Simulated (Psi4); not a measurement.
**NO2 (nitrogen dioxide) at UOMP2/cc-pVTZ (density fitting for correlation)**

Aim: the vertical doublet–quartet gap of NO2 (nitrogen dioxide) at UOMP2/cc-pVTZ (density fitting for correlation), from 2 runs. 

The calculation is run with Psi4 1.11.

1 further run of the same task is left out (set aside as unsound or not needed).

**Experimental background.**

Nitrogen dioxide is a bent molecule. In the gas phase, a compiled structure gives an N–O bond length of 1.188 ± 0.005 Å and an O–N–O angle of 134.10 ± 0.25° [4].

Its compiled enthalpy of formation from the elements, for the ideal gas at 0 K, is 8.59 ± 0.2 kcal/mol [1]. At 298 K, reference works give 34.23 ± 0.5 kJ/mol [2] and 7.93 kcal/mol [3]. The second of these is about 33 kJ/mol, so the two differ by roughly 1 kJ/mol, more than the uncertainty attached to the first. The molar heat capacity of the gas at constant volume is listed as 6.9 cal/(mol K) at room temperature [8].

The first adiabatic ionisation energy is 9.586 ± 0.002 eV [6] and the electron affinity 2.273 eV [7], both compiled values. The gas-phase proton affinity is tabulated as 591.0 kJ/mol [5]. For the oxygen 1s level, a compilation of gas-phase photoelectron data gives a binding energy of 541.3 eV [11].

The permanent electric dipole moment is listed as 0.316 × 10⁻¹⁸ esu cm, and the mean polarisability volume as 30.2 × 10⁻²⁵ cm³ [9].

In the near infrared, the ν₁+3ν₃ combination band of the main isotopologue, ¹⁶O¹⁴N¹⁶O, is centred at 5984.7 cm⁻¹, a value quoted from earlier work [10]. The same band of ¹⁸O¹⁴N¹⁸O was first observed at 5854 cm⁻¹, with a Fourier-transform spectrometer coupled to an optical cavity that lengthens the absorption path [10]. That measurement was made at room temperature on a gas mixture at a total pressure of 8.2 mbar, prepared by oxygen exchange between NO₂ and H₂¹⁸O [10]. Replacing both oxygen atoms thus lowers the band centre by about 131 cm⁻¹. Because of anharmonicity, both centres lie below the corresponding sums of harmonic wavenumbers.

Sources

[1] a printed reference work, on enthalpies of formation of small gas molecules
[2] a printed reference work, on thermodynamic properties of minerals and nitrogen compounds
[3] a printed reference work, on thermochemical properties of nickel, niobium and nitrogen compounds
[4] a printed reference work, on bond lengths and angles of inorganic molecules
[5] a printed reference work, on gas-phase proton affinities and ionisation energies
[6] a printed reference work, on ionisation energies of gas-phase atoms and small molecules
[7] a printed reference work, on electron affinities and ionization of atoms and molecules
[8] a printed reference work, on kinetic theory and specific heats of gases
[9] a printed reference work, on physical properties of adsorbate gases and vapors
[10] "Experimental observation of the ν1+3ν3 combination bands of 16O14N18O and 18O14N18O in the near infrared spectral region" (2024, doi:10.1016/j.heliyon.2024.e24853)
[11] a printed reference work, on core-level binding energies from photoelectron spectroscopy

The runs below aren't set against these values.

## (1) The structure to begin with

NO2 has 3 atoms, charge 0, and is taken as a doublet. As SMILES, `[O]N=O`. The coordinates come from a PBE0-D4/def2-TZVP relaxation.

Bond lengths: O1–N2 1.183 Å, N2–O3 1.183 Å. Angles: O1–N2–O3 134.8°.

## (2) A single-point energy at UOMP2/cc-pVTZ (density fitting for correlation)

Input file no2.xyz:

```xyz
3
NO2
O      0.209760    -1.082190     0.000620
N     -0.265470    -0.009110    -0.145890
O      0.055690     1.091300     0.145270
```

Input file calc.py:

```python
import psi4

psi4.set_memory(1600000000)
psi4.set_num_threads(1)
psi4.set_output_file('no2.out', False)

with open('no2.xyz') as f:
    atoms = ''.join(f.readlines()[2:])
mol = psi4.geometry('0 2\n' + atoms + 'symmetry c1\nno_reorient\nno_com')

options = {'reference': 'uhf', 'puream': True, 'e_convergence': 1e-09, 'd_convergence': 1e-08, 'scf_type': 'pk', 'num_frozen_docc': 3, 'maxiter': 100}
psi4.set_options(options)

energy_value = psi4.energy("omp2/cc-pVTZ")
print(f'omp2/cc-pVTZ energy: {energy_value:.10f} Eh')
```

On the command line:

```
python calc.py
```

no2.out:

```text
Psi4 1.11 release

   => Loading Basis Set <=

    Name: CC-PVTZ
    Role: ORBITAL
    Keyword: BASIS

         ---------------------------------------------------------
                                   SCF
                              UHF Reference
                        1 Threads,   1525 MiB Core
         ---------------------------------------------------------

  ==> Geometry <==

    Molecular point group: c1
    Full point group: C1

    Geometry (in Angstrom), charge = 0, multiplicity = 2:

       Center              X                  Y                   Z               Mass
    ------------   -----------------  -----------------  -----------------  -----------------
         O            0.209760000000    -1.082190000000     0.000620000000    15.994914619570
         N           -0.265470000000    -0.009110000000    -0.145890000000    14.003074004430
         O            0.055690000000     1.091300000000     0.145270000000    15.994914619570

  Running in c1 symmetry.

  Rotational constants: A =      8.34342  B =      0.44202  C =      0.41978 [cm^-1]
  Rotational constants: A = 250129.38162  B =  13251.45142  C =  12584.73257 [MHz]
  Nuclear repulsion =   65.620562169471697

  Charge       = 0
  Multiplicity = 2
  Electrons    = 23
  Nalpha       = 12
  Nbeta        = 11

  ==> Algorithm <==

  SCF Algorithm Type is PK.
  DIIS enabled.
  MOM disabled.
  Fractional occupation disabled.
  Guess Type is SAD.
  Energy threshold   = 1.00e-09
  Density threshold  = 1.00e-08
  Integral threshold = 1.00e-12

  ==> Primary Basis <==

  Basis Set: CC-PVTZ
    Blend: CC-PVTZ
    Number of shells: 30
    Number of basis functions: 90
    Number of Cartesian functions: 105
    Spherical Harmonics?: true
    Max angular momentum: 3

  ==> Integral Setup <==

  Using in-core PK algorithm.
   Calculation information:
      Number of atoms:                   3
      Number of AO shells:              30
      Number of primitives:             78
      Number of atomic orbitals:       105
      Number of basis functions:        90

      Integral cutoff                 1.00e-12
      Number of threads:                 1

  Performing in-core PK
  Using 16773120 doubles for integral storage.
  We computed 108255 shell quartets total.
  Whereas there are 108345 unique shell quartets.

  ==> DiskJK: Disk-Based J/K Matrices <==

    J tasked:                  Yes
    K tasked:                  Yes
    wK tasked:                  No
    Memory [MiB]:             1144
    Schwarz Cutoff:          1E-12

  Minimum eigenvalue in the overlap matrix is 2.3291767541E-03.
  Reciprocal condition number of the overlap matrix is 5.2138242155E-04.
    Using symmetric orthogonalization.

  ==> Pre-Iterations <==

  SCF Guess: Superposition of Atomic Densities via on-the-fly atomic UHF (no occupation information).

   -------------------------
    Irrep   Nso     Nmo
   -------------------------
     A         90      90
   -------------------------
    Total      90      90
   -------------------------

  ==> Iterations <==

                        Total Energy        Delta E     RMS |[F,P]|

   @UHF iter SAD:  -203.54951202897161   -2.03550e+02   0.00000e+00
   @UHF iter   1:  -204.01046997759536   -4.60958e-01   5.85975e-03 ADIIS/DIIS
   @UHF iter   2:  -204.05537777699357   -4.49078e-02   4.66154e-03 ADIIS/DIIS
   @UHF iter   3:  -204.11098898670716   -5.56112e-02   5.51102e-04 ADIIS/DIIS
   @UHF iter   4:  -204.11252387577804   -1.53489e-03   1.63173e-04 ADIIS/DIIS
   @UHF iter   5:  -204.11271224234966   -1.88367e-04   5.60266e-05 DIIS
   @UHF iter   6:  -204.11273932533513   -2.70830e-05   1.77441e-05 DIIS
   @UHF iter   7:  -204.11274292134834   -3.59601e-06   8.42257e-06 DIIS
   @UHF iter   8:  -204.11274407086978   -1.14952e-06   4.37337e-06 DIIS
   @UHF iter   9:  -204.11274451518540   -4.44316e-07   2.23962e-06 DIIS
   @UHF iter  10:  -204.11274466341860   -1.48233e-07   1.00676e-06 DIIS
   @UHF iter  11:  -204.11274468846017   -2.50416e-08   5.99842e-07 DIIS
   @UHF iter  12:  -204.11274469251194   -4.05177e-09   2.45875e-07 DIIS
   @UHF iter  13:  -204.11274469356604   -1.05410e-09   8.78577e-08 DIIS
   @UHF iter  14:  -204.11274469370741   -1.41370e-10   5.19414e-08 DIIS
   @UHF iter  15:  -204.11274469374644   -3.90230e-11   2.09024e-08 DIIS
   @UHF iter  16:  -204.11274469375462   -8.18545e-12   6.49892e-09 DIIS
  Energy and wave function converged.

  ==> Post-Iterations <==

   @Spin Contamination Metric:   1.915702190E-02
   @S^2 Expected:                7.500000000E-01
   @S^2 Observed:                7.691570219E-01
   @S   Expected:                5.000000000E-01
   @S   Observed:                5.000000000E-01

    Orbital Energies [Eh]
    ---------------------

    Alpha Occupied:

       1A    -20.683120     2A    -20.683070     3A    -15.874976
       4A     -1.687416     5A     -1.505309     6A     -0.967369
       7A     -0.839460     8A     -0.805923     9A     -0.770681
      10A     -0.596586    11A     -0.528700    12A     -0.497007

    Alpha Virtual:

      13A      0.085394    14A      0.377602    15A      0.429221
      16A      0.540748    17A      0.565694    18A      0.592989
      19A      0.670245    20A      0.734883    21A      0.779439
[... 22 lines of this table left out ...]
      88A      8.229918    89A     12.823274    90A     14.429026

    Beta Occupied:

       1A    -20.668823     2A    -20.668750     3A    -15.851725
       4A     -1.644808     5A     -1.464229     6A     -0.881501
       7A     -0.757712     8A     -0.752874     9A     -0.719496
      10A     -0.525662    11A     -0.496459

    Beta Virtual:

      12A      0.045495    13A      0.116647    14A      0.391634
      15A      0.444659    16A      0.573781    17A      0.590527
      18A      0.625758    19A      0.672827    20A      0.741625
[... 22 lines of this table left out ...]
      87A      8.055414    88A      8.247408    89A     12.836625
      90A     14.444517

    Final Occupation by Irrep:
              A
    DOCC [    11 ]
    SOCC [     1 ]
    NA   [    12 ]
    NB   [    11 ]

  @UHF Final Energy:  -204.11274469375462

   => Energetics <=

    Nuclear Repulsion Energy =             65.6205621694716967
    One-Electron Energy =                -409.5949572181635858
    Two-Electron Energy =                 139.8616503549372965
    Total Energy =                       -204.1127446937546210

  UHF NO Occupations:
  HONO-2 :   10  A 1.9969964
  HONO-1 :   11  A 1.9946319
  HONO-0 :   12  A 1.0000000
  LUNO+0 :   13  A 0.0053681
  LUNO+1 :   14  A 0.0030036
  LUNO+2 :   15  A 0.0006149
  LUNO+3 :   16  A 0.0003291

Computation Completed

Properties will be evaluated at   0.000000,   0.000000,   0.000000 [a0]

Properties computed using the SCF density matrix

 Multipole Moments:

 ------------------------------------------------------------------------------------
     Multipole            Electronic (a.u.)      Nuclear  (a.u.)        Total (a.u.)
 ------------------------------------------------------------------------------------

 L = 1.  Multiply by 2.5417464519 to convert [e a0] to [Debye]
 Dipole X            :         -0.7348328            0.5013632           -0.2334696
 Dipole Y            :         -0.0252385            0.0172154           -0.0080231
 Dipole Z            :         -0.4040006            0.2756921           -0.1283084
 Magnitude           :                                                    0.2665248

 ------------------------------------------------------------------------------------

	total time  =          1 seconds =       0.02 minutes
  Constructing Basis Sets for DFOCC...

   => Loading Basis Set <=

    Name: (CC-PVTZ AUX)
    Role: JKFIT
    Keyword: DF_BASIS_SCF

   => Loading Basis Set <=

    Name: (CC-PVTZ AUX)
    Role: RIFIT
    Keyword: DF_BASIS_CC

  Module DFOCC Options:
  ----------------------------------------------------------------------------
  ACTIVE                        => (empty)
  BASIS_RELATIVISTIC            => (empty)
  BENCH                         => (empty)
  CC_DIIS_MAX_VECS              => (empty)
  CC_DIIS_MIN_VECS              => (empty)
  CC_LAMBDA                     => (empty)
  CC_MAXITER                    => (empty)
  CC_TYPE                       => (empty)
  CHOLESKY                      => FALSE           !
  CHOLESKY_TOLERANCE            => (empty)
  CI_TYPE                       => (empty)
  COMPUT_S2                     => (empty)
  CUBEPROP_BASIS_FUNCTIONS      => (empty)
  CUBEPROP_FILEPATH             => (empty)
  CUBEPROP_ISOCONTOUR_THRESHOLD => (empty)
  CUBEPROP_ORBITALS             => (empty)
  CUBEPROP_TASKS                => (empty)
  CUBIC_BASIS_TOLERANCE         => (empty)
  CUBIC_BLOCK_MAX_POINTS        => (empty)
  CUBIC_GRID_OVERAGE            => (empty)
  CUBIC_GRID_SPACING            => (empty)
  CUTOFF                        => (empty)
  DDX                           => (empty)
  DEBUG                         => (empty)
  DERTYPE                       => (empty)
  DF_BASIS_CC                   => (empty)
  DIE_IF_NOT_CONVERGED          => (empty)
  DKH_ORDER                     => (empty)
  DOCC                          => (empty)
  DO_DIIS                       => (empty)
  DO_LEVEL_SHIFT                => (empty)
  DO_SCS                        => FALSE           !
  DO_SOS                        => FALSE           !
  E3_SCALE                      => (empty)
  EKT_IP                        => (empty)
  EXTERNAL_POTENTIAL_SYMMETRY   => (empty)
  E_CONVERGENCE                 => 1e-09           !
  FREEZE_CORE                   => (empty)
  FREEZE_CORE_POLICY            => (empty)
  FROZEN_DOCC                   => (empty)
  FROZEN_UOCC                   => (empty)
  HESS_TYPE                     => (empty)
  INTEGRAL_CUTOFF               => (empty)
  INTEGRAL_PACKAGE              => (empty)
  LEVEL_SHIFT                   => (empty)
  LINEQ_SOLVER                  => (empty)
  LITERAL_CFOUR                 => (empty)
  LS_THC_BASIS_TOLERANCE        => (empty)
  LS_THC_DF                     => (empty)
  LS_THC_PRUNING_SCHEME         => (empty)
  LS_THC_RADIAL_POINTS          => (empty)
  LS_THC_SPHERICAL_POINTS       => (empty)
  LS_THC_S_EPSILON              => (empty)
  LS_THC_WEIGHTS_TOLERANCE      => (empty)
  MAT_NUM_COLUMN_PRINT          => (empty)
  MAX_MOGRAD_CONVERGENCE        => (empty)
  MAX_RADIAL_MOMENT             => (empty)
  MBIS_D_CONVERGENCE            => (empty)
  MBIS_MAXITER                  => (empty)
  MBIS_PRUNING_SCHEME           => (empty)
  MBIS_RADIAL_POINTS            => (empty)
  MBIS_SPHERICAL_POINTS         => (empty)
  MOLDEN_WITH_VIRTUAL           => (empty)
  MOLDEN_WRITE                  => (empty)
  MO_DIIS_NUM_VECS              => (empty)
  MO_MAXITER                    => (empty)
  MO_STEP_MAX                   => (empty)
  MP2_AMP_TYPE                  => (empty)
  MP2_OS_SCALE                  => (empty)
  MP2_SOS_SCALE                 => (empty)
  MP2_SOS_SCALE2                => (empty)
  MP2_SS_SCALE                  => (empty)
  MP2_TYPE                      => (empty)
  MP_TYPE                       => (empty)
  NAT_ORBS                      => FALSE           !
  NUM_FROZEN_DOCC               => 3               !
  NUM_FROZEN_UOCC               => (empty)
  NUM_GPUS                      => (empty)
  OCC_ORBS_PRINT                => (empty)
  OEPROP                        => (empty)
  OO_SCALE                      => (empty)
  OPT_METHOD                    => (empty)
  ORBITAL_OPTIMIZER_PACKAGE     => (empty)
  ORB_OPT                       => TRUE            !
  ORB_RESP_SOLVER               => (empty)
  ORTH_TYPE                     => (empty)
  PARENT_SYMMETRY               => (empty)
  PCG_BETA_TYPE                 => (empty)
  PCG_CONVERGENCE               => (empty)
  PCG_MAXITER                   => (empty)
  PCM                           => (empty)
  PE                            => (empty)
  PPL_TYPE                      => (empty)
  PRINT                         => (empty)
  PRINT_NOONS                   => (empty)
  PROPERTIES                    => (empty)
  PROPERTIES_ORIGIN             => (empty)
  PUREAM                        => TRUE            !
  QCHF                          => (empty)
  QC_MODULE                     => (empty)
  RAS1                          => (empty)
  RAS2                          => (empty)
  RAS3                          => (empty)
  RAS4                          => (empty)
  READ_SCF_3INDEX               => (empty)
  REGULARIZATION                => (empty)
  REG_PARAM                     => (empty)
  RELATIVISTIC                  => (empty)
  REMP_A                        => (empty)
  RESTRICTED_DOCC               => (empty)
  RESTRICTED_UOCC               => (empty)
  RMS_MOGRAD_CONVERGENCE        => (empty)
  R_CONVERGENCE                 => (empty)
  SCF_TYPE                      => PK              !
  SCREENING                     => (empty)
  SCS_TYPE                      => (empty)
  SOCC                          => (empty)
  SOS_TYPE                      => (empty)
  TRIPLES_IABC_TYPE             => (empty)
  WFN                           => (empty)
  WFN_TYPE                      => DF-OMP2         !
  WRITER_FILE_LABEL             => (empty)
  ZORA_BASIS_TOLERANCE          => (empty)
  ZORA_NR_DEBUG                 => (empty)
  ZORA_PRUNING_SCHEME           => (empty)
  ZORA_RADIAL_POINTS            => (empty)
  ZORA_SPHERICAL_POINTS         => (empty)

	Warning: cc_lambda option is changed to TRUE
	For this residual convergence, default PCG convergence is:     1.00e-07
	For this energy convergence, default RMS orbital gradient is:     3.16e-07
	For this energy convergence, default MAX orbital gradient is:     2.00e-06

 ==============================================================================
 ==============================================================================
 ==============================================================================

                      DF-OMP2 (DF-OO-MP2)

 ==============================================================================
 ==============================================================================
 ==============================================================================

	MO Hessian type is changed to 'APPROX_DIAG'
	MO spaces...

	 FC   AOCC   BOCC  AVIR   BVIR   FV
	------------------------------------------
	  3     9     8    78     79     0
	Number of basis functions in the DF-HF basis: 237
	Number of basis functions in the DF-CC basis: 243

	Minimum required memory for amplitudes:     11.28 MB

	Computing DF-MP2 energy using SCF MOs (Canonical DF-MP2)...
	=======================================================================
	Nuclear Repulsion Energy (a.u.)    :    65.62056216947170
	DF-HF Energy (a.u.)                :  -204.11274469375462
	REF Energy (a.u.)                  :  -204.11274469375462
	Alpha-Alpha Contribution (a.u.)    :    -0.09034194729144
	Alpha-Beta Contribution (a.u.)     :    -0.48264795789380
	Beta-Beta Contribution (a.u.)      :    -0.09266108313264
	Scaled_SS Correlation Energy (a.u.):    -0.06100101014136
	Scaled_OS Correlation Energy (a.u.):    -0.57917754947256
	DF-SCS-MP2 Total Energy (a.u.)     :  -204.75292325336855
	DF-SOS-MP2 Total Energy (a.u.)     :  -204.74018703901655
	DF-SCS(N)-MP2 Total Energy (a.u.)  :  -204.43483002730102
	DF-MP2 Correlation Energy (a.u.)   :    -0.66565098831788
	DF-MP2 Total Energy (a.u.)         :  -204.77839568207250
	=======================================================================

	Number of alpha independent-pairs:963
	Number of beta independent-pairs :893

 ==============================================================================
 ================ Performing DF-OMP2 iterations... ============================
 ==============================================================================
	            Minimizing DF-MP2-L Functional
	            ------------------------------
 Iter       E_total           DE           RMS MO Grad      MAX MO Grad      RMS T2
 ----    ---------------    ----------     -----------      -----------     ----------
	successfully fired up coupled DIIS...
   1     -204.7960828236     -1.76e-02       3.47e-03         4.51e-02        3.59e-05
   2     -204.8007593025     -4.68e-03       2.05e-03         3.50e-02        2.05e-05
   3     -204.8031040258     -2.34e-03       9.84e-04         1.33e-02        2.07e-05
[... 20 lines of this table left out ...]
  24     -204.8038238945     -2.84e-13       1.17e-08         2.37e-07        7.97e-11

 ==============================================================================
 ======================== DF-OMP2 ITERATIONS ARE CONVERGED ====================
 ==============================================================================

	Computing MP2 energy using optimized MOs...
	=======================================================================
	Nuclear Repulsion Energy (a.u.)    :    65.62056216947170
	DF-HF Energy (a.u.)                :  -204.11274469375462
	REF Energy (a.u.)                  :  -204.08198790188558
	Alpha-Alpha Contribution (a.u.)    :    -0.09748160118333
	Alpha-Beta Contribution (a.u.)     :    -0.52025048394857
	Beta-Beta Contribution (a.u.)      :    -0.10410390742940
	Scaled_SS Correlation Energy (a.u.):    -0.06719516953758
	Scaled_OS Correlation Energy (a.u.):    -0.62430058073828
	DF-SCS-MP2 Total Energy (a.u.)     :  -204.77348365216145
	DF-SOS-MP2 Total Energy (a.u.)     :  -204.70628848262388
	DF-SCS(N)-MP2 Total Energy (a.u.)  :  -204.43677839704398
	DF-MP2 Correlation Energy (a.u.)   :    -0.69107920069226
	DF-MP2 Total Energy (a.u.)         :  -204.80382389444688
	=======================================================================

	=======================================================================
	================ DF-OMP2 FINAL RESULTS ================================
	=======================================================================
	Nuclear Repulsion Energy (a.u.)    :    65.62056216947170
	DF-HF Energy (a.u.)                :  -204.11274469375462
	REF Energy (a.u.)                  :  -204.08198790188558
	DF-SCS-OMP2 Total Energy (a.u.)    :  -204.77348365216145
	DF-SOS-OMP2 Total Energy (a.u.)    :  -204.70628848262388
	DF-SCS(N)-OMP2 Total Energy (a.u.) :  -204.43677839704398
	DF-OMP2 Correlation Energy (a.u.)  :    -0.69107920074799
	Edfomp2 - Eref (a.u.)              :    -0.72183599261703
	DF-OMP2 Total Energy (a.u.)        :  -204.80382389450261
	=======================================================================

	total time  =         16 seconds =       0.27 minutes
```

The script printed:

```text
omp2/cc-pVTZ energy: -204.8038238945 Eh
```

Run time: 18 s. Hardware: 1 thread of AMD EPYC 9R45 (Zen 5), shared host; peak memory 0.34 GiB.

(Continued in part 2 of 2.)
